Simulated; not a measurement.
**ZrNBr (Pmmn): calculation against reference values**

Measured values to be reproduced:
- lattice constant a: 3.581 Å (b axis, orthorhombic (the paper's b, this cell's a); Alpha polymorph; a printed reference work on crystal structures of layered oxyhalides and nitride halides)
- lattice constant b: 4.116 Å (a axis, orthorhombic (the paper's a, this cell's b); Alpha polymorph; a printed reference work on crystal structures of layered oxyhalides and nitride halides)
- lattice constant c: 8.701 Å (c axis, stacking direction; Alpha polymorph; a printed reference work on crystal structures of layered oxyhalides and nitride halides)

A 6-atom cell of ZrNBr (Pmmn) from a materials database, relaxed with r2SCAN+rVV10. Space group Pmmn (No. 59), orthorhombic; a = 3.612 Å, b = 4.103 Å, c = 8.699 Å in the conventional setting, 21.49 Å³ an atom. Around Zr lie 4 N at 2.14–2.15 Å and 2 Br at 2.76 Å; around Br lie 2 Zr at 2.76 Å; around N lie 4 Zr at 2.14–2.15 Å. Non-magnetic throughout.

```cif
data_structure
_symmetry_space_group_name_H-M 'Pmmn:1'
_symmetry_Int_Tables_number 59
_cell_length_a 3.6116
_cell_length_b 4.1033
_cell_length_c 8.6989
_cell_angle_alpha 90.000
_cell_angle_beta 90.000
_cell_angle_gamma 90.000
_cell_volume 128.92
loop_
_atom_site_label
_atom_site_type_symbol
_atom_site_symmetry_multiplicity
_atom_site_Wyckoff_symbol
_atom_site_fract_x
_atom_site_fract_y
_atom_site_fract_z
_atom_site_occupancy
Zr1 Zr 2 b 0.00000 0.50000 0.10171 1
Br1 Br 2 a 0.00000 0.00000 0.65854 1
N1 N 2 a 0.00000 0.00000 0.03198 1
```

Calculated gaps on this cell:
```tsv
level	k mesh	gap (eV)	edges	least direct gap (eV)
LDA	8×6×4	1.73	Γ	1.73
PBE	8×6×4	1.82	Γ	1.82
PBE+SOC	8×6×4	1.82	Γ	1.82
r2SCAN	8×6×4	2.22	Γ	2.22
HSE06	4×4×2	2.88	Γ	2.88
DDH-PBE0	4×4×2	3.03	Γ	3.03
PBE0	4×4×2	3.60	Γ	3.60
LC-ωPBE	4×4×2	7.89	Γ	7.89
```

Comparison with experiment:
- Lattice constant a, measured 3.581 Å: PBE-D3(BJ) 3.603 (+0.6 %), r2SCAN+rVV10 3.612 (+0.9 %), PBE-D4 3.606 (+0.7 %).
- Lattice constant b, measured 4.116 Å: PBE-D3(BJ) 4.107 (-0.2 %), r2SCAN+rVV10 4.103 (-0.3 %), PBE-D4 4.108 (-0.2 %).
- Lattice constant c, measured 8.701 Å: PBE-D3(BJ) 8.682 (-0.2 %), r2SCAN+rVV10 8.699 (0.0 %), PBE-D4 8.789 (+1.0 %).
The calculated lattice is static; the measured one holds thermal expansion and zero-point motion. Reports marked as nanostructured, strained, doped, implanted or mixed samples, and transport gaps, were set aside.

Only the levels marked +SOC include spin-orbit coupling.

The meshes of the hybrids are coarse, so their gaps aren't converged to the digits shown.

Time and hardware: 13 timed runs behind this (inputs of 6 atoms) needed 5.1 s to 3.1 min of wall time each (median 38 s), on 2 threads of AMD EPYC 7R13 (Zen 3), plus one NVIDIA H100 GPU for 5 of the runs. Among them: LDA single point, 5.1 s on 2 threads; r2SCAN single point, 13 s on 2 threads; PBE-D4 relaxation, 23 s on 2 threads; LC-wPBE single point, 38 s on one NVIDIA H100 GPU, with 2 threads; r2SCAN+rVV10 relaxation, 54 s on 2 threads; PBE0 single point, 60 s on one NVIDIA H100 GPU, with 2 threads. Launch command of the longest: `dft run input.yaml --threads 2 --pin off --max-ram 20275MiB --backend cpu --events-out ev --progress --plain --runs-dir out`. Each time covers all that its run computed. The hosts were shared with other jobs. The program was a development build.
